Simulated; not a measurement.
# doublet [SF2]+ at 6 levels

We compute a comparison of 6 runs (U-wB97M-V/STO-3G, U-wB97X/STO-3G, UB3LYP/STO-3G, UHSE06/STO-3G, UMP2/STO-3G, UCCSDTQ/STO-3G) of doublet [SF2]+. 

Program for the calculation: unnamed code.

33 further runs of the same task are left out: 8 that didn't finish, 25 set aside as unsound or not needed.

**Experimental background.**

Sulfur difluoride (SF$_2$), free molecule

Sulfur difluoride is a bent triatomic molecule with a singlet ground state, $\tilde{X}\,^1A_1$ [5]. The data below refer to the gas, except for one set of vibrational frequencies measured in a matrix.

Microwave spectroscopy gives an S–F bond length of $1.5921$ Å and an F–S–F angle of $98.20^\circ$, as compiled in a reference work [2]. A second compilation lists $158.8$ pm and $98^\circ$ [1]. The two lengths differ by about $0.4$ pm, while the angles agree to the nearest degree.

The electric dipole moment is tabulated as $3.50 \times 10^{-30}$ C m [3] and as $1.05$ D [4], which are the same value to the precision quoted.

For the vibrational fundamentals of the ground state, a compilation of gas-phase spectroscopy gives $840$ cm$^{-1}$ for the symmetric stretch $\nu_1$, $357$ cm$^{-1}$ for the bend $\nu_2$ and $809$ cm$^{-1}$ for the antisymmetric stretch $\nu_3$ [7]. Later high-resolution work on the gas places $\nu_3$ a few wavenumbers higher. Compiled values for the matrix-isolated molecule are $825.4$, $357.5$ and $799.2$ cm$^{-1}$ in the same order [6]. The matrix values of the two stretches are thus lower by about $15$ and $10$ cm$^{-1}$, whereas the bend is almost unchanged. Anharmonicity puts the observed stretching fundamentals below the corresponding harmonic frequencies, by roughly $10$ cm$^{-1}$.

Three $5p$ Rydberg states have been observed by mass-selective (3+1) resonance-enhanced multiphoton ionization of $^{32}$SF$_2$, made by a pulsed discharge through SF$_6$ and argon in a molecular beam [5]. Their 0–0 band origins, given as three-photon energies above the vibrationless level of the ground state, are $71837$ cm$^{-1}$ for $\tilde{K}(5p_1)$, $72134$ cm$^{-1}$ for $\tilde{L}(5p_2)$ and $72336$ cm$^{-1}$ for $\tilde{M}(5p_3)$ [5]. These are energies between vibrational levels, and neither vertical excitation energies nor maxima of one-photon absorption. The symmetric S–F stretch, read from the band intervals of each progression, is $915$ cm$^{-1}$ in $\tilde{K}$, $912$ cm$^{-1}$ in $\tilde{L}$ and $926$ cm$^{-1}$ in $\tilde{M}$ [5]. These three frequencies describe the excited states and are to be compared with calculations on those states, not on the ground state.

Sources

[1] a printed reference work, on bonding and geometry of period 3 fluorides
[2] a printed reference work, on gas-phase molecular structures of inorganic molecules
[3] a printed reference work, on dipole and quadrupole moments of gas molecules
[4] a printed reference work, on electric dipole moments of small molecules
[5] "Observation of the 5p Rydberg states of sulfur difluoride radical by resonance-enhanced multiphoton ionization spectroscopy" (2008, arXiv:0808.1200)
[6] a printed reference work, on vibrational frequencies of triatomic metal halide molecules
[7] a printed reference work, on vibrational frequencies of triatomic metal halides

The runs below aren't set against these values.

## Step 1: Starting point

[SF2]+: 3 atoms, total charge +1, spin state doublet. SMILES of the parent species: `FSF`. The coordinates come from a GFN2-xTB relaxation. That shape belongs to the parent species and isn't relaxed for this state.

Bond lengths: F1–S2 1.632 Å, S2–F3 1.632 Å. Angles: F1–S2–F3 97.2°.

## Step 2: A single-point energy at U-wB97M-V/STO-3G (run 1)

File molecule.yaml:

```yaml
crystal:
  periodic: [false, false, false]
  atoms:
    - symbol: F
      position_ang: [0.454740, 1.131520, 0.375070]
    - symbol: S
      position_ang: [-0.626960, 0.131720, -0.328340]
    - symbol: F
      position_ang: [0.172220, -1.263230, -0.046730]
basis:
  gaussian: {orbitals: STO-3G}
total_charge: 1
magnetization: {spin_polarized: true, initial_magnetization: 1}
hamiltonian: {xc: {name: wB97M-V}}
accuracy: high
```

Started as:

```bash
$ dft run molecule.yaml --threads 1 --pin off --max-ram 2610MiB --events-out events.jsonl --progress --plain --runs-dir runs
```

Output:

```text
Warning: RAYON_NUM_THREADS=1 ignored (pool sized by the plan → 1); use --threads N
Functional definition: wB97M-V
  name "wB97M-V"
  parameter omega = 0.3/bohr
  parameter cx = 0.15
  parameter cx01 = 1.007
  parameter cx10 = 0.259
  parameter css00 = 0.443
  parameter css04 = -1.437
  parameter css10 = -4.535
  parameter css20 = -3.390
  parameter css43 = 4.278
  parameter cos00 = 1.000
  parameter cos10 = 1.358
  parameter cos20 = 2.924
  parameter cos21 = -8.812
  parameter cos60 = -1.390
  parameter cos61 = 9.142
  parameter b = 6.0
  parameter c = 0.01
  gx(w, u) = 1 - cx + cx01*u + cx10*w
  gss(w, u) = css00 + css04*u^4 + css10*w + css20*w^2 + css43*w^4*u^3
  gos(w, u) = cos00 + cos10*w + (cos20 + cos21*u)*w^2 + (cos60 + cos61*u)*w^6
  exchange = spin_sum(e_x_unif_sr(omega)*gx(b97_w, b97_u_x)) + cx*exact_x_sr(omega) + exact_x_lr(omega)
  correlation = spin_sum(e_c_pw_mod_same_spin*gss(b97_w, b97_u_same))
      + integral(e_c_pw_mod_opposite_spin*gos(b97_w_opposite, b97_u_opposite)) + vv10(b, c)
334 factors; integrals over basis functions are off by at most 3.5e-8 eV
115 factors; integrals over basis functions are off by at most 9.6e-10 eV
mean field evaluation 1: about -16055.9400 eV, gradient 2.7e1 eV
mean field evaluation 2: about -16056.1300 eV, gradient 3.0e1 eV
mean field evaluation 4: about -16062.4255 eV, gradient 1.5e-1 eV
mean field evaluation 8: about -16062.4243 eV, gradient 1.1e-2 eV
mean field evaluation 16: about -16062.4243 eV, gradient 6.1e-6 eV
mean field -16062.42431303 eV, -590.2832060017 hartree, gradient 5.8e-8 eV, S^2 0.750302; 0 other end points of the search recorded, 0 dependent functions left out
reference -16062.42431409 eV, -590.2832060407 hartree; 17, 16 occupied and 2, 3 virtual orbitals, 334 factors
Total energy: -16062.42431409 eV, -590.2832060407 hartree
```

It took 19 s on 1 thread of Arm Neoverse V1, shared host; peak memory 0.42 GiB.

## Step 3: The energy at U-wB97X/STO-3G (run 2)

File run.yaml:

```yaml
crystal:
  periodic: [false, false, false]
  atoms:
    - {symbol: F, position_ang: [0.454740, 1.131520, 0.375070]}
    - {symbol: S, position_ang: [-0.626960, 0.131720, -0.328340]}
    - {symbol: F, position_ang: [0.172220, -1.263230, -0.046730]}
basis:
  gaussian:
    orbitals: STO-3G
total_charge: 1
magnetization:
  spin_polarized: true
  initial_magnetization: 1
hamiltonian:
  xc: {name: wB97X}
accuracy: high
```

Started as:

```bash
$ dft run run.yaml --threads 1 --pin off --max-ram 2610MiB --events-out events.jsonl --progress --plain --runs-dir runs
```

Output, cut to the lines that bear on the results:

```text
Warning: RAYON_NUM_THREADS=1 ignored (pool sized by the plan → 1); use --threads N
Functional definition: wB97X
  name "wB97X"
[...]
      + exact_x_lr(omega)
[...]
      + integral(e_c_pw_opposite_spin*poly(b97_u_opposite, 1, cos1, cos2, cos3, cos4))
334 factors; integrals over basis functions are off by at most 3.5e-8 eV
115 factors; integrals over basis functions are off by at most 9.6e-10 eV
[...]
mean field -16060.23643446 eV, -590.2028029472 hartree, gradient 5.0e-8 eV, S^2 0.750459; 0 other end points of the search recorded, 0 dependent functions left out
reference -16060.23643377 eV, -590.2028029219 hartree; 17, 16 occupied and 2, 3 virtual orbitals, 334 factors
Total energy: -16060.23643377 eV, -590.2028029219 hartree
```

It took 7.8 s on 1 thread of Arm Neoverse V1, shared host; peak memory 0.34 GiB.

Run 3 isn't shown in full; the table further down has it.

## Step 4: A single-point energy at UHSE06/STO-3G (run 4)

File input.yaml:

```yaml
crystal:
  periodic: [false, false, false]
  atoms:
    - {symbol: F, position_ang: [0.454740, 1.131520, 0.375070]}
    - {symbol: S, position_ang: [-0.626960, 0.131720, -0.328340]}
    - {symbol: F, position_ang: [0.172220, -1.263230, -0.046730]}
basis:
  gaussian:
    orbitals: STO-3G
total_charge: 1
magnetization:
  spin_polarized: true
  initial_magnetization: 1
hamiltonian:
  xc: {name: HSE06}
accuracy: high
```

Started as:

```bash
$ dft run input.yaml --threads 1 --pin off --max-ram 2610MiB --events-out events.jsonl --progress --plain --runs-dir runs
```

Output:

```text
Warning: RAYON_NUM_THREADS=1 ignored (pool sized by the plan → 1); use --threads N
Functional definition: HSE06
  name "HSE06"
  parameter a = 0.25
  parameter omega = 0.11/bohr
  exchange = pbe_x - a*pbe_x_sr(omega) + a*exact_x_sr(omega)
  correlation = pbe_c
334 factors; integrals over basis functions are off by at most 3.5e-8 eV
43 factors; integrals over basis functions are off by at most 6.1e-10 eV
mean field evaluation 1: about -16046.2188 eV, gradient 2.8e1 eV
mean field evaluation 2: about -16032.2292 eV, gradient 4.9e1 eV
mean field evaluation 4: about -16052.8502 eV, gradient 3.2e-1 eV
mean field evaluation 8: about -16052.8634 eV, gradient 6.2e-2 eV
mean field evaluation 16: about -16052.8635 eV, gradient 9.6e-7 eV
mean field -16052.86345172 eV, -589.9318508291 hartree, gradient 2.4e-8 eV, S^2 0.750436; 0 other end points of the search recorded, 0 dependent functions left out
reference -16052.86345256 eV, -589.9318508599 hartree; 17, 16 occupied and 2, 3 virtual orbitals, 334 factors
Total energy: -16052.86345256 eV, -589.9318508599 hartree
```

Wall time 1.8 s (1 thread of Arm Neoverse V1, shared host); peak memory 0.12 GiB.

Run 5 isn't shown in full; the table further down has it.

## Step 5: The energy at UCCSDTQ/STO-3G (run 6)

File in.yaml:

```yaml
crystal:
  periodic: [false, false, false]
  atoms:
    - {symbol: F, position_ang: [0.454740, 1.131520, 0.375070]}
    - {symbol: S, position_ang: [-0.626960, 0.131720, -0.328340]}
    - {symbol: F, position_ang: [0.172220, -1.263230, -0.046730]}
basis:
  gaussian: {orbitals: STO-3G}
total_charge: 1
magnetization: {spin_polarized: true, initial_magnetization: 1}
correlation: {method: ccsdtq, frozen_orbitals: {F: 1, S: 5}}
accuracy: high
scf: {omitted_lower_state_checks: [cluster_reference, increment]}
```

Started as:

```bash
$ dft run in.yaml --threads 1 --pin off --max-ram 2610MiB --events-out events.jsonl --progress --plain --runs-dir runs
```

Output:

```text
Warning: RAYON_NUM_THREADS=1 ignored (pool sized by the plan → 1); use --threads N
[... 13 lines left out ...]
7 core orbitals not correlated: weight in the atoms' cores, before any rotation towards them, 1.000 or more for the frozen orbitals, at most 0.000 for the correlated occupied ones
[... 37 lines left out ...]
Total energy: -16028.67931859 eV, -589.0431003290 hartree
Checks for a lower state left out: cluster_reference, increment
```

Wall time 87 s (1 thread of Arm Neoverse V1, shared host); peak memory 0.56 GiB.

## Step 6: All runs side by side

| run | level | frozen core orbitals | energy (Eh) | ⟨S²⟩ | wall time |
| --- | --- | --- | --- | --- | --- |
| 1 | U-wB97M-V/STO-3G | – | -590.283206 | 0.750 | 19 s |
| 2 | U-wB97X/STO-3G | – | -590.202803 | 0.750 | 7.8 s |
| 3 | UB3LYP/STO-3G | – | -590.215595 | 0.750 | 1.4 s |
| 4 | UHSE06/STO-3G | – | -589.931851 | 0.750 | 1.8 s |
| 5 | UMP2/STO-3G | 7 | -588.995216 | 0.796 | 0.28 s |
| 6 | UCCSDTQ/STO-3G | 7 | -589.043100 | 0.796 | 87 s |

## Step 7: Results

```
                                          quantity          value
                               run 6: total energy  -589.04310 Eh
run 6: correlation energy (7 core orbitals frozen)     -129.0 mEh
          run 6: ⟨S²⟩ of the reference determinant          0.796
                              run 6: T1 diagnostic          0.043
```

**Reading.** Totals of different functionals can't be ranked against each other. In runs 1, 2, 3, 4, 5, 6 the basis is minimal, so the values are rough. All runs together took 2 min, the longest 87 s.
